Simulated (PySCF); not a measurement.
# UB2PLYP/6-31G run of SiH3 (silyl radical)

Aim: the vertical doublet–quartet gap of SiH3 (silyl radical) at UB2PLYP/6-31G, from 2 runs. The job is set up through a Python script.

The results are computed with PySCF 2.14.0.

9 further runs of the same task are left out: 2 that didn't finish, 7 set aside as unsound or not needed.

**What is known from experiment.**

The silyl radical is a pyramid of $C_{3v}$ symmetry with three Si–H bonds and an unpaired electron in a silicon orbital of mixed 3s and 3p character; the values below are compiled ones from reference works. The 3p part of that orbital appears in ESR of the radical isolated in krypton, where the $^{29}\mathrm{Si}$ anisotropic coupling constant $B$ has a magnitude of $24$ G [5]. The isotropic $^{1}\mathrm{H}$ coupling of the matrix-trapped radical is $8.1$ G [6]. In krypton the radical rotates, and the observed $g_\perp = 2.005$ and $g_\parallel = 2.007$ [5] are motional averages, not the principal values of a fixed molecule.

The pyramid inverts through a planar form, and its umbrella mode $\nu_2$ ($A_1$) lies at $727.9\ \mathrm{cm^{-1}}$ in the gas [4]. This is an anharmonic interval in a double-well potential, so a harmonic frequency computed at the pyramidal minimum should lie above it.

For the energy of the bonds, the enthalpy of formation of the gas at $298$ K is given as $205.4 \pm 13$ kJ/mol [1] and as $200.4 \pm 2.5$ kJ/mol [2], which agree within their uncertainties. The $\mathrm{H_2Si{-}H}$ dissociation energy is listed as $268$ kJ/mol [3], which is low against the usual value of about $290$ kJ/mol and is doubtful as a benchmark. Adding an electron to the half-filled orbital releases $1.406$ eV, the electron affinity [3].

Sources

[1] a printed reference work, on heats of formation of free radicals
[2] a printed reference work, on enthalpies of formation of free radicals
[3] a printed reference work, on structure and properties of AH3 type molecules
[4] a printed reference work, on vibrational frequencies of pyramidal XH3 molecules
[5] a printed reference work, on ESR of matrix-isolated Group IV hydride radicals
[6] a printed reference work, on EPR hyperfine couplings of small inorganic radicals

This is context; the session makes no direct comparison.

## Step 1: Starting point

SiH3: 4 atoms, total charge 0, spin state doublet. As SMILES, `[SiH3]`. The shape is that of a PBE0-D4/def2-TZVP optimisation.

Bond lengths: Si1–H2 1.486 Å, Si1–H3 1.486 Å, Si1–H4 1.486 Å. Angles: H2–Si1–H3 111.2°, H2–Si1–H4 111.2°, H3–Si1–H4 111.2°.

## Step 2: A single-point energy at UB2PLYP/6-31G

Input file run.py:

```python
# [SiH3]
from pyscf import gto, dft, mp

system = gto.Mole()
system.atom = [
    ('Si', (0.293780, -0.026900, -0.164030)),
    ('H', (0.559150, 0.665300, 1.123900)),
    ('H', (-0.224040, -1.401650, 0.060130)),
    ('H', (-0.628890, 0.763250, -1.019990)),
]
system.basis = '6-31g'
system.verbose = 4
system.spin = 1
system.max_memory = 1860
system.charge = 0
system.build()

mf = dft.UKS(system)
mf.xc = '0.53*HF + 0.47*B88, 0.73*LYP'
mf.conv_tol = 1e-10
mf.grids.level = 5
mf.kernel()
if not mf.converged:
    mf = mf.newton().run(mf.mo_coeff, mf.mo_occ)

pt = mp.MP2(mf, frozen=5).run()
etot = mf.e_tot + 0.27 * pt.e_corr
print('PT2 part  %.8f' % (0.27 * pt.e_corr))
print('E = %.10f Eh' % etot)
```

On the command line:

```bash
$ OMP_NUM_THREADS=1 python run.py
```

What it wrote:

```text
PySCF version 2.14.0

[INPUT] num. atoms = 4
[INPUT] num. electrons = 17
[INPUT] charge = 0
[INPUT] spin (= nelec alpha-beta = 2S) = 1
[INPUT] symmetry False subgroup None
[INPUT] Mole.unit = angstrom
[INPUT] Symbol           X                Y                Z      unit          X                Y                Z       unit  Magmom
[INPUT]  1 Si     0.293780000000  -0.026900000000  -0.164030000000 AA    0.555163740875  -0.050833632751  -0.309971776212 Bohr   0.0
[INPUT]  2 H      0.559150000000   0.665300000000   1.123900000000 AA    1.056640362551   1.257234790673   2.123863191399 Bohr   0.0
[INPUT]  3 H     -0.224040000000  -1.401650000000   0.060130000000 AA   -0.423374240948  -2.648734622497   0.113629231870 Bohr   0.0
[INPUT]  4 H     -0.628890000000   0.763250000000  -1.019990000000 AA   -1.188429862478   1.442333464574  -1.927501749795 Bohr   0.0

nuclear repulsion = 15.6032960131085
number of shells = 13
number of NR pGTOs = 58
number of NR cGTOs = 19
basis = 6-31g
ecp = {}

******** <class 'pyscf.dft.uks.UKS'> ********
method = UKS
initial guess = minao
damping factor = 0
level_shift factor = 0
DIIS = <class 'pyscf.scf.diis.CDIIS'>
diis_start_cycle = 1
diis_space = 8
diis_damp = 0
SCF conv_tol = 1e-10
SCF conv_tol_grad = None
SCF max_cycles = 50
direct_scf = True
direct_scf_tol = 1e-13
number electrons alpha = 9  beta = 8
XC library pyscf.dft.libxc version 7.0.0
    S. Lehtola, C. Steigemann, M. J.T. Oliveira, and M. A.L. Marques.,  SoftwareX 7, 1–5 (2018)
XC functionals = 0.53*HF + 0.47*B88, 0.73*LYP
    A. D. Becke.,  Phys. Rev. A 38, 3098 (1988)
    C. Lee, W. Yang, and R. G. Parr.,  Phys. Rev. B 37, 785 (1988)
    B. Miehlich, A. Savin, H. Stoll, and H. Preuss.,  Chem. Phys. Lett. 157, 200 (1989)
radial grids:
    Treutler-Ahlrichs [JCP 102, 346 (1995); DOI:10.1063/1.469408] (M4) radial grids

becke partition: Becke, JCP 88, 2547 (1988); DOI:10.1063/1.454033
pruning grids: <function nwchem_prune>
grids dens level: 5
symmetrized grids: False
atomic radii adjust function: <function treutler_atomic_radii_adjust>
small_rho_cutoff = 0
Set gradient conv threshold to 1e-05
tot grids = 114176
init E= -290.767853727318
[... the frontier-level lines of each cycle are left out ...]

cycle= 1 E= -291.004237251956  delta_E= -0.236  |g|= 0.0614  |ddm|= 1.08
cycle= 2 E= -291.009192627093  delta_E= -0.00496  |g|= 0.0188  |ddm|= 0.186
cycle= 3 E= -291.009615197788  delta_E= -0.000423  |g|= 0.00593  |ddm|= 0.0413
cycle= 4 E= -291.009686446244  delta_E= -7.12e-05  |g|= 0.00201  |ddm|= 0.02
cycle= 5 E= -291.009697354873  delta_E= -1.09e-05  |g|= 0.000622  |ddm|= 0.00743
cycle= 6 E= -291.009698458488  delta_E= -1.1e-06  |g|= 0.000108  |ddm|= 0.00285
cycle= 7 E= -291.009698490206  delta_E= -3.17e-08  |g|= 1.29e-05  |ddm|= 0.000624
cycle= 8 E= -291.009698490722  delta_E= -5.16e-10  |g|= 1.89e-06  |ddm|= 8.56e-05
cycle= 9 E= -291.009698490731  delta_E= -9.15e-12  |g|= 1.54e-07  |ddm|= 1.13e-05
Extra cycle  E= -291.009698490732  delta_E= -2.84e-13  |g|= 5.26e-08  |ddm|= 4.59e-07
converged SCF energy = -291.009698490732  <S^2> = 0.75181974  2S+1 = 2.0018189

******** <class 'pyscf.mp.ump2.UMP2'> ********
nocc = (np.int64(4), np.int64(3)), nmo = (14, 14)
frozen orbitals 5
E(UMP2) = -291.071480264975  E_corr = -0.0617817742439609
E(SCS-UMP2) = -291.079704420722  E_corr = -0.0700059299903944
E_corr(same-spin) = -0.00476792204118317
E_corr(oppo-spin) = -0.0570138522027778
PT2 part  -0.01668108
E = -291.0263795698 Eh
```

It took 3.3 s on 1 thread of Arm Neoverse V1, shared host; peak memory 0.19 GiB.

## Step 3: The quartet

Input file input.xyz:

```xyz
4
H3Si
Si     0.293780    -0.026900    -0.164030
H      0.559150     0.665300     1.123900
H     -0.224040    -1.401650     0.060130
H     -0.628890     0.763250    -1.019990
```

Input file input.py:

```python
from pyscf import gto, dft, mp

mol = gto.M(
    atom='input.xyz',
    spin=3,
    max_memory=1860,
    charge=0,
    basis='6-31g',
    verbose=4,
)

myscf = dft.UKS(mol)
myscf.xc = '0.53*HF + 0.47*B88, 0.73*LYP'
myscf.conv_tol = 1e-10
myscf.grids.level = 5
myscf.kernel()
if not myscf.converged:
    myscf = myscf.newton().run(myscf.mo_coeff, myscf.mo_occ)

pt = mp.MP2(myscf, frozen=5).run()
energy = myscf.e_tot + 0.27 * pt.e_corr
print('PT2 part  %.8f' % (0.27 * pt.e_corr))
print('E = %.10f Eh' % energy)
```

On the command line:

```bash
$ OMP_NUM_THREADS=1 python input.py
```

What it wrote:

```text
PySCF version 2.14.0

[INPUT] num. atoms = 4
[INPUT] num. electrons = 17
[INPUT] charge = 0
[INPUT] spin (= nelec alpha-beta = 2S) = 3
[INPUT] symmetry False subgroup None
[INPUT] Mole.unit = angstrom
[INPUT] Symbol           X                Y                Z      unit          X                Y                Z       unit  Magmom
[INPUT]  1 Si     0.293780000000  -0.026900000000  -0.164030000000 AA    0.555163740875  -0.050833632751  -0.309971776212 Bohr   0.0
[INPUT]  2 H      0.559150000000   0.665300000000   1.123900000000 AA    1.056640362551   1.257234790673   2.123863191399 Bohr   0.0
[INPUT]  3 H     -0.224040000000  -1.401650000000   0.060130000000 AA   -0.423374240948  -2.648734622497   0.113629231870 Bohr   0.0
[INPUT]  4 H     -0.628890000000   0.763250000000  -1.019990000000 AA   -1.188429862478   1.442333464574  -1.927501749795 Bohr   0.0

nuclear repulsion = 15.6032960131085
number of shells = 13
number of NR pGTOs = 58
number of NR cGTOs = 19
basis = 6-31g
ecp = {}

******** <class 'pyscf.dft.uks.UKS'> ********
method = UKS
initial guess = minao
damping factor = 0
level_shift factor = 0
DIIS = <class 'pyscf.scf.diis.CDIIS'>
diis_start_cycle = 1
diis_space = 8
diis_damp = 0
SCF conv_tol = 1e-10
SCF conv_tol_grad = None
SCF max_cycles = 50
direct_scf = True
direct_scf_tol = 1e-13
number electrons alpha = 10  beta = 7
XC library pyscf.dft.libxc version 7.0.0
    S. Lehtola, C. Steigemann, M. J.T. Oliveira, and M. A.L. Marques.,  SoftwareX 7, 1–5 (2018)
XC functionals = 0.53*HF + 0.47*B88, 0.73*LYP
    A. D. Becke.,  Phys. Rev. A 38, 3098 (1988)
    C. Lee, W. Yang, and R. G. Parr.,  Phys. Rev. B 37, 785 (1988)
    B. Miehlich, A. Savin, H. Stoll, and H. Preuss.,  Chem. Phys. Lett. 157, 200 (1989)
radial grids:
    Treutler-Ahlrichs [JCP 102, 346 (1995); DOI:10.1063/1.469408] (M4) radial grids

becke partition: Becke, JCP 88, 2547 (1988); DOI:10.1063/1.454033
pruning grids: <function nwchem_prune>
grids dens level: 5
symmetrized grids: False
atomic radii adjust function: <function treutler_atomic_radii_adjust>
small_rho_cutoff = 0
Set gradient conv threshold to 1e-05
tot grids = 114176
init E= -290.767853727318

[... the frontier-level lines of each cycle are left out ...]



cycle= 1 E= -290.632128052443  delta_E= 0.136  |g|= 0.15  |ddm|= 4.47


cycle= 2 E= -290.662512036441  delta_E= -0.0304  |g|= 0.061  |ddm|= 1.61


cycle= 3 E= -290.668278498553  delta_E= -0.00577  |g|= 0.02  |ddm|= 0.298


cycle= 4 E= -290.670937617807  delta_E= -0.00266  |g|= 0.0136  |ddm|= 0.555


cycle= 5 E= -290.673109729836  delta_E= -0.00217  |g|= 0.00978  |ddm|= 0.596


cycle= 6 E= -290.67468992882  delta_E= -0.00158  |g|= 0.00425  |ddm|= 0.733


cycle= 7 E= -290.674919916622  delta_E= -0.00023  |g|= 0.00223  |ddm|= 0.248


cycle= 8 E= -290.674963280874  delta_E= -4.34e-05  |g|= 0.00132  |ddm|= 0.0846


cycle= 9 E= -290.674984453731  delta_E= -2.12e-05  |g|= 0.000648  |ddm|= 0.0691


cycle= 10 E= -290.67498876599  delta_E= -4.31e-06  |g|= 0.00036  |ddm|= 0.0318


cycle= 11 E= -290.674989525906  delta_E= -7.6e-07  |g|= 0.000165  |ddm|= 0.0124


cycle= 12 E= -290.674989766406  delta_E= -2.4e-07  |g|= 5.04e-05  |ddm|= 0.00438


cycle= 13 E= -290.674989794305  delta_E= -2.79e-08  |g|= 2.82e-05  |ddm|= 0.00153


cycle= 14 E= -290.674989809199  delta_E= -1.49e-08  |g|= 1.82e-05  |ddm|= 0.00186


cycle= 15 E= -290.674989818983  delta_E= -9.78e-09  |g|= 7.55e-06  |ddm|= 0.00249


cycle= 16 E= -290.674989820276  delta_E= -1.29e-09  |g|= 1.92e-06  |ddm|= 0.000896


cycle= 17 E= -290.674989820322  delta_E= -4.62e-11  |g|= 5.93e-07  |ddm|= 0.000215


Extra cycle  E= -290.674989820324  delta_E= -1.59e-12  |g|= 3.21e-07  |ddm|= 1.05e-05
converged SCF energy = -290.674989820324  <S^2> = 3.7512636  2S+1 = 4.0006318

******** <class 'pyscf.mp.ump2.UMP2'> ********
nocc = (np.int64(5), np.int64(2)), nmo = (14, 14)
frozen orbitals 5
E(UMP2) = -290.728608646596  E_corr = -0.0536188262721089
E(SCS-UMP2) = -290.73437679039  E_corr = -0.059386970066483
E_corr(same-spin) = -0.00571802476159343
E_corr(oppo-spin) = -0.0479008015105154
PT2 part  -0.01447708
E = -290.6894669034 Eh
```

Wall time 4.8 s (1 thread of Arm Neoverse V1, shared host); peak memory 0.19 GiB.

## Step 4: Results

At UB2PLYP/6-31G, 5 core orbitals frozen:

| quantity | value |
| --- | --- |
| doublet: total energy | -291.02638 Eh |
| doublet: dipole moment (SCF part) | 0.10 D |
| doublet: HOMO energy (SCF part's orbitals) (highest over α and β) | -7.27 eV |
| doublet: LUMO energy (SCF part's orbitals) (lowest over α and β) | -1.39 eV |
| doublet: ⟨S²⟩ | 0.752 |
| quartet: total energy | -290.68947 Eh |
| quartet: dipole moment (SCF part) | 1.55 D |
| quartet: HOMO energy (SCF part's orbitals) (highest over α and β) | -2.09 eV |
| quartet: ⟨S²⟩ | 3.751 |
| vertical energy of the quartet above the doublet | 9.168 eV |

**Reading.** At this shape the quartet lies 9.17 eV (885 kJ/mol) above the doublet.
